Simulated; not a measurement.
# TiO2: a relaxation

Aim: for TiO2, find the bulk's equilibrium cell, then relax bulk Au.

Method: DFT PBE, scalar-relativistic, plane waves, PAW.

2 further runs of the same task are left out: 2 set aside as unsound or not needed.

**What was measured.**

**Q: What are the cell and the bond lengths?**

A: Anatase is tetragonal, space group I4₁/amd, with compiled cell edges a = 3.7842 Å and c = 9.5146 Å [6]. A compiled EXAFS result, taken at the Ti K edge, puts the six nearest oxygens at an average of 1.97 Å from titanium [7]; the shell in fact consists of four shorter and two slightly longer bonds. The handbook density of 3.84 g/cm³ [8] is a little over 1% below what this cell implies for stoichiometric TiO₂. The density therefore suits a rough check only.

**Q: Where does direct optical absorption set in?**

A: Ellipsometry at 20 K on an undoped single crystal shows a sharp peak at 3.79 eV for light polarized perpendicular to c, with an Urbach tail below it, and a broader feature at 4.61 eV [5]. For light polarized along c the peak is at 4.13 eV [5]. The 3.79 and 4.13 eV peaks stay in place in a crystal n-doped to 2 × 10¹⁹ cm⁻³ [5]. The source reports strongly bound excitons in anatase [5], so the 3.79 eV peak is not the direct quasiparticle gap, which lies higher by roughly 0.2 eV. The smallest gap is indirect and lies below the peak.

**Q: Where are the Raman lines?**

A: In a commercial powder with crystallites of about 200 nm, excited at 514.5 nm, the Eg modes are at 143.0 (at 298 K), 197.8 and 638.4 cm⁻¹, and the lower B1g mode is at 394.8 cm⁻¹, all at room temperature and within ±0.6 cm⁻¹ [2]. A single position, 516.1 cm⁻¹, is given for both A1g and the upper B1g mode [2], so it cannot test the splitting between them.

**Q: How do the infrared modes respond to strain?**

A: Single-crystal values quoted from earlier work put the two transverse Eu modes at 262.0 and 435 cm⁻¹, and the A2u mode at 367 cm⁻¹ [9]. Epitaxial films on (110) NdGaO₃, stretched in the plane and compressed along c, have lower Eu frequencies at room temperature. In a 20 nm film strained by 1.67% along a and 1.44% along b, the lower mode is at 242.7 or 244.6 cm⁻¹, depending on polarization, and the upper one at 425.8 or 424.9 cm⁻¹ [9]. In films of 80 and 100 nm, with strains of 0.8% or less, the lower mode lies between 252.8 and 257.3 cm⁻¹ [9]. The source regards the shifts in these two films as equal within error, and argues from the small Eu shifts that a dramatic softening of the A2u mode is unlikely [9].

**Q: What is its thermochemistry at room temperature?**

A: Compiled values give an enthalpy of formation from the elements of −224.6 kcal/mol at 298.15 K [1], a standard entropy of 49.9 J/(mol K) at 298 K [3] and a heat capacity Cp of 55.3 J/(mol K) at 298.15 K [4]. The enthalpy is too coarse a test for the energy difference between anatase and rutile, which is only a few kJ/mol.

Sources

[1] a printed reference work, on thermochemical properties of inorganic elements and compounds
[2] "Contactless Temperature Sensing at the Microscale Based on Titanium Dioxide Raman Thermometry" (2021, doi:10.3390/bios11040102)
[3] a printed reference work, on thermochemistry of titanium hydride, halides, oxides, carbide, nitride
[4] a printed reference work, on heat capacities of inorganic compounds
[5] "Strongly bound excitons in anatase TiO2 single crystals and nanoparticles" (2016, arXiv:1601.01244)
[6] a printed reference work, on octahedral connectivity and titanium dioxide polymorph structures
[7] a printed reference work, on structure of silica sonogels and aerogels
[8] a printed reference work, on physical properties and thermochemistry of common oxides
[9] "No clear evidence of ferroelectric order in tensile-strained anatase-TiO2 thin films grown on (110) NdGaO3 substrates" (2016, arXiv:1602.02571)

Compared below:

From a printed reference work, textbook, for a bulk crystal of TiO2: lattice constant a 3.7842 Å; lattice constant c 9.5146 Å.

The runs below are set against these values where they give the same quantity.

### 1 Starting point

The structure is tetragonal, space group I4_1/amd (No. 141). The conventional cell has a = 3.783 Å, b = 3.783 Å, c = 9.615 Å, α = 90.00°, β = 90.00°, γ = 90.00°. Ti (site symmetry -4m2) has 6 O at 1.94 to 1.99 Å as nearest neighbours. O (site symmetry 2mm) has 3 Ti at 1.94 to 1.99 Å as nearest neighbours.

Coordinates:

```cif
data_structure
_symmetry_space_group_name_H-M 'I4_1/amd:1'
_symmetry_Int_Tables_number 141
_cell_length_a 3.7825
_cell_length_b 3.7825
_cell_length_c 9.6150
_cell_angle_alpha 90.000
_cell_angle_beta 90.000
_cell_angle_gamma 90.000
_cell_volume 137.57
loop_
_atom_site_label
_atom_site_type_symbol
_atom_site_symmetry_multiplicity
_atom_site_Wyckoff_symbol
_atom_site_fract_x
_atom_site_fract_y
_atom_site_fract_z
_atom_site_occupancy
Ti1 Ti 4 a 0.00000 0.00000 0.00000 1
O1 O 8 e 0.00000 0.50000 0.45715 1
```

Source of the structure: the Materials Project (structure only).

### 2 Probe: one point at the start

input.yaml

```yaml
crystal:
  lattice:
    - [-1.89126984, 1.89126984, 4.80751079]
    - [1.89126984, -1.89126984, 4.80751079]
    - [1.89126984, 1.89126984, -4.80751079]
  atoms:
    - { symbol: Ti, position: [0.0, 0.0, 0.0] }
    - { symbol: Ti, position: [0.75, 0.25, 0.5] }
    - { symbol: O, position: [0.95715212, 0.45715212, 0.5] }
    - { symbol: O, position: [0.20715212, 0.20715212, 0.0] }
    - { symbol: O, position: [0.54284788, 0.04284788, 0.5] }
    - { symbol: O, position: [0.79284788, 0.79284788, 0.0] }
basis:
  ecutwfc: 420
kpoints:
  mp_grid: { grid: [6, 6, 6] }
hamiltonian:
  xc: pbe
scf:
  occupations: { method: gaussian, width: 0.1 }
output:
  forces: true
  stress: true
  eigenvalues: true
```

Started as:

```
dft run input.yaml --threads 8 --pin off --max-ram 20480MiB --backend cpu --events-out ev --progress --plain --runs-dir out
```

Output:

```text
Warning: RAYON_NUM_THREADS=8 ignored (pool sized by the plan → 8); use --threads N
basis.fft_grid_basis auto: the FFT boxes are laid along the combinations [[1, 0, 1], [0, 1, 1], [0, 0, 1]] of the cell's own vectors, 3.783, 3.783 and 5.501 Å long. The dense box has 27×27×40 points. Along the cell's own vectors, as sized, it would have 40×40×40, 2.19 times as many. Of the 16 symmetry operations that the crystal satisfies within crystal.symmetry.tolerance (time reversal apart; of a slab, those that keep its plane) the dense box along the cell's own vectors carries 16, and the one as laid loses 14 of those. basis.fft_grid_basis: typed keeps the cell's own vectors: state it where this run's energies or levels are differenced outside the engine with another run's, or held beside a run that keeps those vectors.
Engine: dft, aarch64-unknown-linux-gnu
Pseudopotentials: kind: paw
Pseudopotential: Ti, paw, valence charge 12, recommended cutoff 420 eV (normal), Ti.paw
Pseudopotential: O, paw, valence charge 6, recommended cutoff 420 eV (normal), O.paw
Functional definition: PBE
  parameter kappa = 0.804
  parameter beta = 0.06672455060314922
  exchange = pbe_x(kappa = kappa, mu = beta*pi^2/3)
  correlation = pbe_c(beta = beta)
Crystal: 6 atoms, lattice volume = 68.784 Å³
Basis set: ecut = 420 eV, 1333 PW (Γ), FFT grids on a1+a3, a2+a3, a3, exchange–correlation on 54×54×80 points (8 copies of the dense FFT grid, shifted against one another)
Bands: 30, of which v1, the nominal top of the filled ones, is band 24 counted from 1 (23 counted from 0)
Symmetry: 16 space group operations
Space group: I41/amd (ITA 141), of the structure as read, at distance tolerance 4.1e-5 Å
k-points: 30 of 216
Non-local potential: Ti, projectors of the file, l = 0: 3, l = 1: 2, l = 2: 3, l = 3: 1
Non-local potential: O, projectors of the file, l = 0: 2, l = 1: 2, l = 2: 1
PAW form: soft (Blöchl's): semilocal exchange-correlation on the pseudo side does not see the compensation charge
PAW one-centre angular grid: Ti, 590 points (default); XC on 64 Gauss nodes
PAW one-centre angular grid: O, 110 points (default); XC on 64 Gauss nodes
Initial density: superposition of atomic densities (neutral atoms: chi_scale 0, normalization atom), corrected by the library's trained network
Initial wavefunctions: pseudopotential atomic-orbital guess
Functional: x = pbe(κ = 0.804, μ = 0.2195149727645171), c = pbe(β = 0.06672455060314922)
SCF iter   1: F=—  HF=-7277.486069 eV  |F-HF|=—  |Δ(HF+E_count)|=         —  Δρ=3.37e-3  dr2=2.67e-3  ethr=1.77e-3  ⟨swp⟩=4.5  Hψ=3614  notcnv=0
preconditioner: auto → none  [insulator: Δε(μ)=2.202 eV  Ē_g=9.618 eV  σ=0.100 eV  W_gap=1.00  n_scr=14 (ndim 8)  ℏωp=25.3 eV  f_vac=0.104  D(μ)=0.00/eV (n_scr^D=0)  ε∞_Penn≈7.9]
SCF iter   2: F=—  HF=-7277.487705 eV  |F-HF|=—  |Δ(HF+E_count)|=   1.64e-3  Δρ=2.30e-3  dr2=2.43e-3  ethr=5.55e-6  ⟨swp⟩=2.7  Hψ=1755  notcnv=0
SCF iter   3: F=—  HF=-7277.487770 eV  |F-HF|=—  |Δ(HF+E_count)|=   6.52e-5  Δρ=1.48e-3  dr2=9.92e-4  ethr=5.05e-6  ⟨swp⟩=2.0  Hψ=1324  notcnv=0  defer=1
automatic band count: iteration 3 solves 29 bands in place of 30: the levels show a gap, and the empty bands left out lie too high to hold charge; the band table lists the bands solved (type scf.n_extra_bands for more)
SCF iter   4: F=—  HF=-7277.487911 eV  |F-HF|=—  |Δ(HF+E_count)|=   1.41e-4  Δρ=6.09e-4  dr2=1.53e-4  ethr=2.07e-6  ⟨swp⟩=2.0  Hψ=1024  notcnv=0  defer=1
SCF iter   5: F=—  HF=-7277.487961 eV  |F-HF|=—  |Δ(HF+E_count)|=   4.99e-5  Δρ=1.24e-4  dr2=6.39e-6  ethr=3.18e-7  ⟨swp⟩=2.0  Hψ=1124  notcnv=0
SCF iter   6: F=—  HF=-7277.487787 eV  |F-HF|=—  |Δ(HF+E_count)|=   1.74e-4  Δρ=1.30e-5  dr2=2.67e-8  ethr=2.08e-10  ⟨swp⟩=6.0  Hψ=4330  notcnv=0
SCF iter   7: F=-7277.487787 eV  HF=-7277.487787 eV  |F-HF|=1.42e-9  |Δ(HF+E_count)|=   7.78e-8  Δρ=1.83e-6  dr2=5.91e-10  ethr=5.57e-11  ⟨swp⟩=2.0  Hψ=3031  notcnv=0
SCF 1 converged in 7 iterations: F = -7277.487787 eV  dr2 = 5.91e-10
SCF converged after 7 iterations
Free energy (F): -7277.487787 eV
Harris-Foulkes:  -7277.487787 eV  (|F-HF|=1.42e-9)
Internal energy: -7277.487787 eV  (E = F + TS)
E sigma→0 (E₀):  -7277.487787 eV
Fermi energy:    8.253647 eV
--- Per-component energies (eV) ---
  E_band       = -460.792654
  E_kinetic    = 1247.300594
  E_local      = -3587.100973  (includes V_loc(G=0)·N_el)
  E_nonlocal   = 196.506393
  E_hartree    = 1391.177690
  E_xc         = -492.679150
  E_vxc        = -623.915698  (∫ρ·V_xc dr)
  E_paw        = -2722.127378  (= ΣΔE_a)
  E_vpaw       = -475.949170  (= ΣTr[D̂ρ^β])
  E_aug_tail   = 0.010104  (compensation charges beyond the density's cutoff)
  E_ewald      = -3310.575067
  E_smearing   = -0.000000  (= −TS)
  E_closure    = -0.000000  (closes the sum)
  Σ components = -7277.487787   (vs F -7277.487787, Δ=0.00e0)
--- Forces (eV/Å), atoms counted from 1 ---
  atom   1  Ti     0.00000000     0.00000000     0.00000000
  atom   2  Ti     0.00000000     0.00000000     0.00000000
  atom   3  O     -0.00000000    -0.00000000     0.04738839
  atom   4  O     -0.00000000    -0.00000000     0.04738839
  atom   5  O      0.00000000    -0.00000000    -0.04738839
  atom   6  O      0.00000000     0.00000000    -0.04738839
  max |Σ_I F_I| component: 1.08e-17 eV/Å
--- Stress (GPa, compression-positive) ---
        3.376808       0.000000       0.000000
        0.000000       3.376808      -0.000000
       -0.000000      -0.000000       3.483836
  P = ⅓ Tr σ = 3.4125 GPa (34.125 kbar)
--- Band table (eV; the first three rows and the last of 30) ---
  k-point 0: bands = ["-49.1448", "-49.0879", "-25.6094", "-25.3800", "-25.3800", "-25.3127", "-25.3127", "-25.2285", "-10.4197", "-9.3968", "-9.2881", "-8.9268", "3.2701", "3.3997", "3.3997", "3.7827", "5.1685", "5.1685", "5.2167", "6.4200", "6.4233", "6.4233", "6.7566", "6.7566", "9.3457", "10.0469", "11.2329", "11.2329", "11.2431"]
  k-point 1: bands = ["-49.1400", "-49.0907", "-25.6065", "-25.4244", "-25.3958", "-25.3391", "-25.3124", "-25.2231", "-10.1641", "-9.2469", "-9.1796", "-8.8570", "2.9403", "3.1219", "3.2241", "3.8417", "4.7009", "5.2219", "5.3768", "5.7232", "5.8632", "6.0284", "6.5520", "6.9706", "10.1449", "10.2781", "10.4677", "10.9074", "10.9147"]
  k-point 2: bands = ["-49.1275", "-49.0991", "-25.5981", "-25.5072", "-25.4241", "-25.3930", "-25.2989", "-25.2334", "-9.5680", "-8.9956", "-8.9323", "-8.7332", "2.5199", "2.7855", "3.0631", "4.0100", "4.1379", "4.1817", "4.2888", "4.5827", "5.1949", "6.2886", "6.6106", "7.1046", "10.2302", "10.5075", "10.6803", "10.9862", "11.5163"]
  k-point 29: bands = ["-49.1164", "-49.1164", "-25.4222", "-25.4222", "-25.4022", "-25.4022", "-25.2902", "-25.2902", "-9.8527", "-9.8527", "-9.1862", "-9.1862", "3.4822", "3.4822", "3.5257", "3.5257", "5.1888", "5.1888", "5.8612", "5.8612", "5.9548", "5.9548", "7.0947", "7.0947", "9.6845", "9.6845", "10.9780", "10.9780", "11.5090"]
```

It took 1.3 s on 8 threads of Arm Neoverse V1, shared host; peak memory 0.44 GiB.

Read-out: pressure 3.4 GPa, largest force 0.05 eV/Å, gap on this mesh 2.19 eV. The gap decides the next run's mesh: 10×10×10 points and a smearing of 0.02 eV.

(Part 1 of 3 ends here.)
